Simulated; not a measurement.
# TiO2: phonons and relaxing cell and atoms, part 2 of 3

Aim: for TiO2, 3 runs in a chain (phonons and relaxing cell and atoms).

DFT r2SCAN, scalar-relativistic, plane waves, PAW.

### Step 3. Relaxing cell and atoms

The input, input.yaml:

```yaml
crystal:
  lattice:
    - [-1.8921, 1.8921, 4.7573]
    - [1.8921, -1.8921, 4.7573]
    - [1.8921, 1.8921, -4.7573]
  atoms:
    - { symbol: Ti, position: [0.0, 0.0, 0.0] }
    - { symbol: Ti, position: [0.75, 0.25, 0.5] }
    - { symbol: O, position: [0.2081, 0.2081, 0.0] }
    - { symbol: O, position: [0.9581, 0.4581, 0.5] }
    - { symbol: O, position: [0.5419, 0.0419, 0.5] }
    - { symbol: O, position: [0.7919, 0.7919, 0.0] }
scf:
  occupations: { method: fixed }
output:
  forces: true
  stress: true
  eigenvalues: true
kpoints:
  mp_grid: { grid: [6, 6, 6] }
hamiltonian:
  xc: r2scan
relax:
  f_tol: 0.003
  max_steps: 80
  cell: { stress_tol: 0.03 }
```

The run is started by

```sh
$ dft run input.yaml --threads 8 --pin off --max-ram 32768MiB --backend cpu --events-out ev --progress --plain --runs-dir out
```

Standard output:

```text
Warning: RAYON_NUM_THREADS=8 ignored (pool sized by the plan → 8); use --threads N
basis.fft_grid_basis auto: the FFT boxes are laid along the combinations [[1, 0, 1], [0, 1, 1], [0, 0, 1]] of the cell's own vectors, 3.784, 3.784 and 5.458 Å long. The dense box has 30×30×40 points. Along the cell's own vectors, as sized, it would have 40×40×40, 1.78 times as many. Of the 16 symmetry operations that the crystal satisfies within crystal.symmetry.tolerance (time reversal apart; of a slab, those that keep its plane) the dense box along the cell's own vectors carries 16, and the one as laid loses 14 of those. basis.fft_grid_basis: typed keeps the cell's own vectors: state it where this run's energies or levels are differenced outside the engine with another run's, or held beside a run that keeps those vectors.
Engine: dft, x86_64-unknown-linux-gnu
Pseudopotentials: kind: paw
Pseudopotential: Ti, paw, valence charge 12, recommended cutoff 500 eV (meta_gga), Ti.paw
Pseudopotential: O, paw, valence charge 6, recommended cutoff 500 eV (meta_gga), O.paw
Functional definition: r2SCAN
  parameter k0 = 0.174
  parameter k1 = 0.065
  parameter a1 = 4.9479
  exchange = r2scan_x(k0 = k0, k1 = k1, a1 = a1)
  correlation = r2scan_c
Crystal: 6 atoms, lattice volume = 68.125 Å³
Basis set: ecut = 500 eV, 1693 PW (Γ), FFT grids on a1+a3, a2+a3, a3, exchange–correlation on 120×120×160 points (64 copies of the dense FFT grid, shifted against one another)
Bands: 30, of which v1, the nominal top of the filled ones, is band 24 counted from 1 (23 counted from 0)
Symmetry: 16 space group operations
Space group: I41/amd (ITA 141), of the structure as read, at distance tolerance 4.1e-5 Å
k-points: 30 of 216
Non-local potential: Ti, projectors of the file, l = 0: 3, l = 1: 2, l = 2: 3, l = 3: 1
Non-local potential: O, projectors of the file, l = 0: 2, l = 1: 2, l = 2: 1
PAW form: soft (Blöchl's): semilocal exchange-correlation on the pseudo side does not see the compensation charge
PAW frozen core: Ti, regenerated for the run's functional (the file was generated under x = pbe(κ = 0.804, μ = 0.2195149727645171), c = pbe(β = 0.06672455060314922))
PAW frozen core: O, regenerated for the run's functional (the file was generated under x = pbe(κ = 0.804, μ = 0.2195149727645171), c = pbe(β = 0.06672455060314922))
PAW one-centre angular grid: Ti, 590 points (default); XC on 160 Gauss nodes
PAW one-centre angular grid: O, 302 points (default); XC on 160 Gauss nodes
Initial density: superposition of atomic densities (neutral atoms: chi_scale 0, normalization atom), corrected by the library's trained network
Initial wavefunctions: pseudopotential atomic-orbital guess
Functional: x = r2scan, c = r2scan; τ floored in thin density (d = 2e-4 eV/Å³)
SCF iter   1: F=—  HF=-7292.638988 eV  |F-HF|=—  |Δ(HF+E_count)|=         —  Δρ=2.71e-2  dr2=5.84e-1  dr2_τ=3.98e-1  ethr=1.77e-3  ⟨swp⟩=4.1  Hψ=3354  notcnv=0  defer=70
preconditioner: auto → none  [insulator: Δε(μ)=3.065 eV  Ē_g=10.808 eV  n_scr=14 (ndim 8)  ℏωp=25.4 eV  f_vac=0.101  ε∞_Penn≈6.5]
SCF iter   2: F=—  HF=-7292.823859 eV  |F-HF|=—  |Δ(HF+E_count)|=   1.85e-1  Δρ=3.65e-2  dr2=8.58e-1  dr2_τ=1.03e-1  ethr=1.22e-3  ⟨swp⟩=2.8  Hψ=1967  notcnv=0  defer=95
SCF iter   3: F=—  HF=-7292.661769 eV  |F-HF|=—  |Δ(HF+E_count)|=   1.62e-1  Δρ=6.34e-3  dr2=1.11e-2  dr2_τ=1.29e-3  ethr=1.22e-3  ⟨swp⟩=2.0  Hψ=1331  notcnv=0  defer=58
SCF iter   4: F=—  HF=-7292.662652 eV  |F-HF|=—  |Δ(HF+E_count)|=   8.84e-4  Δρ=2.31e-3  dr2=3.92e-3  dr2_τ=2.56e-4  ethr=2.31e-5  ⟨swp⟩=2.3  Hψ=1318  notcnv=0  defer=119
SCF iter   5: F=—  HF=-7292.661923 eV  |F-HF|=—  |Δ(HF+E_count)|=   7.29e-4  Δρ=3.11e-4  dr2=5.26e-5  dr2_τ=3.53e-6  ethr=8.17e-6  ⟨swp⟩=2.0  Hψ=1270  notcnv=0  defer=119
SCF iter   6: F=—  HF=-7292.661929 eV  |F-HF|=—  |Δ(HF+E_count)|=   6.27e-6  Δρ=3.60e-5  dr2=2.65e-7  dr2_τ=7.97e-8  ethr=1.10e-7  ⟨swp⟩=2.0  Hψ=1262  notcnv=0  defer=57
SCF iter   7: F=—  HF=-7292.661930 eV  |F-HF|=—  |Δ(HF+E_count)|=   3.59e-7  Δρ=2.85e-5  dr2=7.11e-7  dr2_τ=2.40e-8  ethr=2.08e-10  ⟨swp⟩=10.7  Hψ=4267  notcnv=0
SCF iter   8: F=-7292.661930 eV  HF=-7292.661930 eV  |F-HF|=2.81e-9  |Δ(HF+E_count)|=   1.30e-7  Δρ=2.04e-6  dr2=3.43e-9  dr2_τ=4.48e-11  ethr=2.08e-10  ⟨swp⟩=3.5  Hψ=3981  notcnv=0
SCF 1 converged in 8 iterations: F = -7292.661930 eV  dr2 = 3.43e-9
relax step   1: F+E_penalty+E_count = -7292.66192950 eV  Δ(F+E_penalty+E_count) = +0.000e0 eV  max|allowed force component| = 8.913e-3 eV/Å  Δτ_max = 0.0000 Å  P = +0.517 GPa  Ω = 68.125 Å³  (8 SCF iters, dr2 threshold 1.00e-7 eV, accepted)
Crystal: 6 atoms, lattice volume = 68.280 Å³
Initial density: handed on by an earlier stage of this run
Initial wavefunctions: those handed on with the density
iter 1 solved again at ethr=1.54e-7 eV; its pass at ethr=3.10e-3 eV (dr2=7.40e-5 eV) is discarded
SCF iter   1: F=—  HF=-7292.662269 eV  |F-HF|=—  |Δ(HF+E_count)|=         —  Δρ=3.90e-4  dr2=6.09e-5  dr2_τ=1.59e-3  ethr=1.54e-7  ⟨swp⟩=3.2  Hψ=4086  notcnv=0  defer=110
preconditioner: auto → none  [insulator: Δε(μ)=2.553 eV  Ē_g=10.311 eV  n_scr=14 (ndim 8)  ℏωp=25.4 eV  f_vac=0.102  ε∞_Penn≈7.1]
SCF iter   2: F=—  HF=-7292.662648 eV  |F-HF|=—  |Δ(HF+E_count)|=   3.79e-4  Δρ=2.31e-4  dr2=2.38e-5  dr2_τ=3.97e-6  ethr=1.27e-7  ⟨swp⟩=2.1  Hψ=1608  notcnv=0  defer=118
SCF iter   3: F=—  HF=-7292.662649 eV  |F-HF|=—  |Δ(HF+E_count)|=   5.59e-7  Δρ=1.51e-4  dr2=1.39e-5  dr2_τ=1.32e-6  ethr=4.96e-8  ⟨swp⟩=2.2  Hψ=1387  notcnv=0  defer=120
SCF iter   4: F=—  HF=-7292.662648 eV  |F-HF|=—  |Δ(HF+E_count)|=   9.13e-7  Δρ=4.46e-5  dr2=8.04e-7  dr2_τ=1.39e-7  ethr=2.89e-8  ⟨swp⟩=2.2  Hψ=1246  notcnv=0  defer=119
SCF iter   5: F=-7292.662648 eV  HF=-7292.662648 eV  |F-HF|=1.18e-8  |Δ(HF+E_count)|=   1.74e-7  Δρ=1.05e-5  dr2=2.73e-8  dr2_τ=5.44e-9  ethr=1.25e-9  ⟨swp⟩=9.3  Hψ=4804  notcnv=0
SCF 2 converged in 5 iterations: F = -7292.662648 eV  dr2 = 2.73e-8
relax step   2: F+E_penalty+E_count = -7292.66264789 eV  Δ(F+E_penalty+E_count) = -7.184e-4 eV  max|allowed force component| = 7.671e-3 eV/Å  Δτ_max = 0.0028 Å  P = +0.138 GPa  Ω = 68.280 Å³  energy of the carried Pulay correction = -9.555e-5 eV  (5 SCF iters, dr2 threshold 6.00e-7 eV, accepted)
Crystal: 6 atoms, lattice volume = 68.408 Å³
iter 1 solved again at ethr=2.26e-7 eV; its pass at ethr=3.10e-3 eV (dr2=1.09e-4 eV) is discarded
SCF iter   1: F=—  HF=-7292.662191 eV  |F-HF|=—  |Δ(HF+E_count)|=         —  Δρ=6.43e-4  dr2=1.12e-4  dr2_τ=4.52e-3  ethr=2.26e-7  ⟨swp⟩=3.2  Hψ=4181  notcnv=0  defer=110
preconditioner: auto → none  [insulator: Δε(μ)=2.573 eV  Ē_g=10.310 eV  n_scr=14 (ndim 8)  ℏωp=25.4 eV  f_vac=0.103  ε∞_Penn≈7.1]
SCF iter   2: F=—  HF=-7292.663147 eV  |F-HF|=—  |Δ(HF+E_count)|=   9.56e-4  Δρ=3.09e-4  dr2=2.86e-5  dr2_τ=3.61e-6  ethr=2.26e-7  ⟨swp⟩=2.2  Hψ=1634  notcnv=0  defer=120
SCF iter   3: F=—  HF=-7292.663159 eV  |F-HF|=—  |Δ(HF+E_count)|=   1.17e-5  Δρ=2.26e-4  dr2=3.34e-5  dr2_τ=3.21e-6  ethr=5.95e-8  ⟨swp⟩=2.4  Hψ=1508  notcnv=0  defer=120
SCF iter   4: F=—  HF=-7292.663155 eV  |F-HF|=—  |Δ(HF+E_count)|=   4.29e-6  Δρ=8.44e-5  dr2=4.46e-6  dr2_τ=5.74e-7  ethr=5.95e-8  ⟨swp⟩=2.3  Hψ=1365  notcnv=0  defer=120
SCF iter   5: F=-7292.663154 eV  HF=-7292.663154 eV  |F-HF|=8.83e-8  |Δ(HF+E_count)|=   3.24e-7  Δρ=2.41e-5  dr2=2.26e-7  dr2_τ=1.26e-8  ethr=1.25e-9  ⟨swp⟩=9.0  Hψ=5459  notcnv=0
SCF 3 converged in 5 iterations: F = -7292.663154 eV  dr2 = 2.26e-7
relax step   3: F+E_penalty+E_count = -7292.66315417 eV  Δ(F+E_penalty+E_count) = -5.063e-4 eV  max|allowed force component| = 7.474e-3 eV/Å  Δτ_max = 0.0050 Å  P = -0.052 GPa  Ω = 68.408 Å³  energy of the carried Pulay correction = -1.740e-4 eV  (5 SCF iters, dr2 threshold 6.00e-7 eV, accepted)
Crystal: 6 atoms, lattice volume = 68.393 Å³
iter 1 solved again at ethr=1.20e-8 eV; its pass at ethr=3.10e-3 eV (dr2=5.74e-6 eV) is discarded
SCF iter   1: F=—  HF=-7292.663174 eV  |F-HF|=—  |Δ(HF+E_count)|=         —  Δρ=1.38e-4  dr2=8.98e-6  dr2_τ=2.79e-5  ethr=1.20e-8  ⟨swp⟩=3.0  Hψ=3996  notcnv=0  defer=51
preconditioner: auto → none  [insulator: Δε(μ)=2.579 eV  Ē_g=10.314 eV  n_scr=14 (ndim 8)  ℏωp=25.4 eV  f_vac=0.103  ε∞_Penn≈7.1]
SCF iter   2: F=—  HF=-7292.663189 eV  |F-HF|=—  |Δ(HF+E_count)|=   1.57e-5  Δρ=7.06e-5  dr2=2.53e-6  dr2_τ=3.13e-7  ethr=1.20e-8  ⟨swp⟩=2.4  Hψ=1581  notcnv=0  defer=51
SCF iter   3: F=—  HF=-7292.663190 eV  |F-HF|=—  |Δ(HF+E_count)|=   1.98e-7  Δρ=6.67e-5  dr2=2.89e-6  dr2_τ=2.98e-7  ethr=5.28e-9  ⟨swp⟩=3.3  Hψ=1859  notcnv=0  defer=51
SCF iter   4: F=—  HF=-7292.663189 eV  |F-HF|=—  |Δ(HF+E_count)|=   5.10e-7  Δρ=1.08e-5  dr2=3.78e-8  dr2_τ=5.74e-9  ethr=5.28e-9  ⟨swp⟩=2.0  Hψ=1196  notcnv=0  defer=51
SCF iter   5: F=-7292.663189 eV  HF=-7292.663189 eV  |F-HF|=1.08e-9  |Δ(HF+E_count)|=   2.71e-8  Δρ=2.07e-6  dr2=1.24e-9  dr2_τ=4.32e-10  ethr=7.15e-11  ⟨swp⟩=8.8  Hψ=4691  notcnv=0
SCF 4 converged in 5 iterations: F = -7292.663189 eV  dr2 = 1.24e-9
relax step   4: F+E_penalty+E_count = -7292.66318913 eV  Δ(F+E_penalty+E_count) = -3.496e-5 eV  max|allowed force component| = 1.118e-3 eV/Å  Δτ_max = 0.0001 Å  P = -0.003 GPa  Ω = 68.393 Å³  energy of the carried Pulay correction = -1.648e-4 eV  (5 SCF iters, dr2 threshold 3.43e-8 eV, accepted)
Basis set: ecut = 500 eV, 1693 PW (Γ), FFT grids on a1+a3, a2+a3, a3, exchange–correlation on 120×120×180 points (64 copies of the dense FFT grid, shifted against one another)
Initial wavefunctions: pseudopotential atomic-orbital guess (no wavefunctions were taken with the density)
iter 1 solved again at ethr=3.00e-9 eV; its pass at ethr=3.10e-3 eV (dr2=1.44e-6 eV) is discarded
SCF iter   1: F=—  HF=-7292.663297 eV  |F-HF|=—  |Δ(HF+E_count)|=         —  Δρ=1.50e-4  dr2=2.95e-7  dr2_τ=2.01e-7  ethr=3.00e-9  ⟨swp⟩=4.0  Hψ=6152  notcnv=0  defer=120
preconditioner: auto → none  [insulator: Δε(μ)=2.579 eV  Ē_g=10.315 eV  n_scr=14 (ndim 8)  ℏωp=25.4 eV  f_vac=0.103  ε∞_Penn≈7.1]
SCF iter   2: F=—  HF=-7292.663329 eV  |F-HF|=—  |Δ(HF+E_count)|=   3.21e-5  Δρ=7.48e-5  dr2=7.35e-8  dr2_τ=2.23e-6  ethr=6.15e-10  ⟨swp⟩=2.0  Hψ=1316  notcnv=0  defer=120
SCF iter   3: F=—  HF=-7292.663332 eV  |F-HF|=—  |Δ(HF+E_count)|=   3.31e-6  Δρ=5.52e-6  dr2=1.92e-8  dr2_τ=2.03e-9  ethr=1.53e-10  ⟨swp⟩=2.0  Hψ=1327  notcnv=0  defer=120
SCF iter   4: F=—  HF=-7292.663332 eV  |F-HF|=—  |Δ(HF+E_count)|=   3.99e-9  Δρ=7.99e-7  dr2=1.13e-10  dr2_τ=1.45e-10  ethr=3.99e-11  ⟨swp⟩=2.0  Hψ=1165  notcnv=0  defer=120
SCF iter   5: F=-7292.663332 eV  HF=-7292.663332 eV  |F-HF|=3.73e-11  |Δ(HF+E_count)|=  2.19e-10  Δρ=3.60e-7  dr2=2.12e-11  dr2_τ=1.13e-11  ethr=1.00e-12  ⟨swp⟩=11.5  Hψ=4996  notcnv=0
SCF 5 converged in 5 iterations: F = -7292.663332 eV  dr2 = 2.12e-11
relax step   5: F+E_penalty+E_count = -7292.66333243 eV  Δ(F+E_penalty+E_count) = -1.433e-4 eV  max|allowed force component| = 1.118e-3 eV/Å  Δτ_max = 0.0000 Å  P = -0.004 GPa  Ω = 68.393 Å³  stress off target by 1.27e-2 GPa  SCF on the basis re-selected at this cell (its energy is not comparable with the rows above)  (5 SCF iters)
basis re-selected at this cell: Δ(F+E_penalty+E_count) = -1.433e-4 eV, ΔP = -0.001 GPa vs the last step (what re-selecting the basis moved, of the pressure what is left beyond the Pulay correction that the steps carried, after the strain that the cell walked since its last selection, with what the two solves' SCF thresholds leave and, on support functions, any second-order correction that the steps lacked; it is no measure of the basis error at this ecutwfc). The dense FFT grid was sized anew with the basis: this SCF ran on 30×30×45 points, the steps before it on 30×30×40, so part of this shift can come from that change (see relax.cell in the input reference). This SCF's stress stands 1.27e-2 GPa from its target on what of the cell is left free (relax.cell.stress_tol is 3.00e-2 GPa) and its largest allowed force component is 1.12e-3 eV/Å (relax.f_tol is 3.00e-3 eV/Å): within both
SCF converged after 5 iterations
Free energy (F): -7292.663332 eV
Harris-Foulkes:  -7292.663332 eV  (|F-HF|=3.73e-11)
Internal energy: -7292.663332 eV  (E = F + TS)
E sigma→0 (E₀):  -7292.663332 eV
Fermi energy:    6.863304 eV
--- Per-component energies (eV) ---
  E_band       = -507.930400
  E_kinetic    = 1251.719531
  E_local      = -3571.264594  (includes V_loc(G=0)·N_el)
  E_nonlocal   = 191.964316
  E_hartree    = 1382.715752
  E_xc         = -482.714508
  E_vxc        = -693.317577  (∫ρ·V_xc dr)
  E_paw        = -2747.617831  (= ΣΔE_a)
  E_vpaw       = -498.329953  (= ΣTr[D̂ρ^β])
  E_aug_tail   = 0.004417  (compensation charges beyond the density's cutoff)
  E_vtau       = 45.861884  (kinetic-family band-sum trace: ∫τ·v_τ [+ j·A + Jᵃ·Aᵃ] dr)
  E_ewald      = -3316.835738
  E_core_change = -0.634678  (= ΣΔE_core)
  E_smearing   = -0.000000  (= −TS)
  E_closure    = 0.000000  (closes the sum)
  Σ components = -7292.663332   (vs F -7292.663332, Δ=0.00e0)
--- Forces (eV/Å), atoms counted from 1 ---
  atom   1  Ti    -0.00000000     0.00000000     0.00000000
  atom   2  Ti     0.00000000    -0.00000000     0.00000000
  atom   3  O      0.00000000     0.00000000    -0.00111804
  atom   4  O      0.00000000    -0.00000000    -0.00111804
  atom   5  O     -0.00000000     0.00000000     0.00111804
  atom   6  O      0.00000000    -0.00000000     0.00111804
  max |Σ_I F_I| component: 3.36e-18 eV/Å
--- Stress (GPa, compression-positive) ---
       -0.000186       0.000000       0.000000
        0.000000      -0.000186       0.000000
       -0.000000      -0.000000      -0.012683
  P = ⅓ Tr σ = -0.0044 GPa (-0.044 kbar)
--- Band table (eV; the first three rows and the last of 30) ---
  k-point 0: bands = ["-51.6892", "-51.6305", "-27.0877", "-26.8471", "-26.8471", "-26.7783", "-26.7783", "-26.6924", "-11.7595", "-10.7476", "-10.6226", "-10.2704", "2.8465", "3.0245", "3.0245", "3.3862", "4.8208", "4.8208", "4.8563", "6.0903", "6.1218", "6.1218", "6.4389", "6.4389", "9.4425", "10.1547", "11.3562", "11.3562", "11.3566", "11.3566"]
  k-point 1: bands = ["-51.6842", "-51.6334", "-27.0862", "-26.8960", "-26.8654", "-26.8074", "-26.7780", "-26.6857", "-11.4987", "-10.5925", "-10.5089", "-10.1940", "2.5534", "2.7222", "2.8039", "3.4543", "4.3458", "4.8676", "5.0209", "5.4004", "5.5406", "5.7062", "6.2261", "6.6567", "10.2539", "10.3625", "10.5620", "11.0194", "11.0317", "11.3615"]
  k-point 2: bands = ["-51.6712", "-51.6419", "-27.0807", "-26.9859", "-26.8984", "-26.8666", "-26.7636", "-26.6956", "-10.8938", "-10.3299", "-10.2515", "-10.0568", "2.1204", "2.3509", "2.6581", "3.6060", "3.7547", "3.8294", "3.9203", "4.2261", "4.8188", "5.9666", "6.3048", "6.8064", "10.3358", "10.5983", "10.8014", "11.0953", "11.6276", "11.9334"]
  k-point 29: bands = ["-51.6600", "-51.6600", "-26.8936", "-26.8936", "-26.8694", "-26.8694", "-26.7558", "-26.7558", "-11.1865", "-11.1865", "-10.5353", "-10.5353", "3.1117", "3.1117", "3.1125", "3.1125", "4.8490", "4.8490", "5.5192", "5.5192", "5.6230", "5.6230", "6.7920", "6.7920", "9.7868", "9.7868", "11.1028", "11.1028", "11.6239", "11.6239"]
--- Relaxed structure (4 steps of the walk, 4 accepted, 1 SCFs on fresh bases) ---
  F+E_penalty+E_count = -7292.66333243 eV   max|allowed force component| = 1.118e-3 eV/Å   (the final SCF, on the basis selected at the relaxed cell)
  cell:  # Å, volume = 68.3927 Å³
    - [-1.888910349001742, 1.888910349001742, 4.792111177502372]
    - [1.888910349001742, -1.888910349001742, 4.792111177502372]
    - [1.888910349001742, 1.888910349001742, -4.792111177502372]
  atoms:
    - { symbol: Ti, position: [5.3652126508585894e-20, 5.365212650858597e-20, 1.8803602180058086e-35] }
    - { symbol: Ti, position: [0.75, 0.25000000000000006, 0.5] }
    - { symbol: O, position: [0.2072701917156292, 0.2072701917156292, -5.9549030184087186e-36] }
    - { symbol: O, position: [0.9572701917156291, 0.45727019171562916, 0.5000000000000001] }
    - { symbol: O, position: [0.542729808284371, 0.042729808284370854, 0.5000000000000001] }
    - { symbol: O, position: [0.792729808284371, 0.792729808284371, -2.1902751189732342e-34] }
```

Run time: 4.6 s. Hardware: 8 threads of Intel Xeon Platinum 8488C (Sapphire Rapids), shared host; peak memory 0.69 GiB.

Relaxation path:

```
step  energy from step 1 (eV/cell)  largest force component (eV/Å)  pressure (GPa)  volume (Å³)
   1                        0.0000                          0.0089            0.52        68.13
   2                       -0.0007                          0.0077            0.14        68.28
   3                       -0.0012                          0.0075           -0.05        68.41
   4                       -0.0013                          0.0011            0.00        68.39
   5                       -0.0014                          0.0011            0.00        68.39
```

Step 1 is the start. Step 5 repeats the geometry before it on a plane-wave basis chosen anew for that cell, so its energy need not be comparable with the rows above.

Lengths and angles in the start's conventional setting:

|  | before | after | change |
| --- | --- | --- | --- |
| a (Å) | 3.784 | 3.778 | -0.2 % |
| b (Å) | 3.784 | 3.778 | -0.2 % |
| c (Å) | 9.515 | 9.584 | +0.7 % |
| volume (Å³/atom) | 11.35 | 11.40 | +0.4 % |
| shortest distance (Å) | 1.934 | 1.933 | 0.0 % |
| space group (0.01 Å) | I4_1/amd | I4_1/amd | same |

The run keeps the 16 symmetry operations of the start, so it could not have lowered the symmetry.

(Continued in part 3 of 3.)
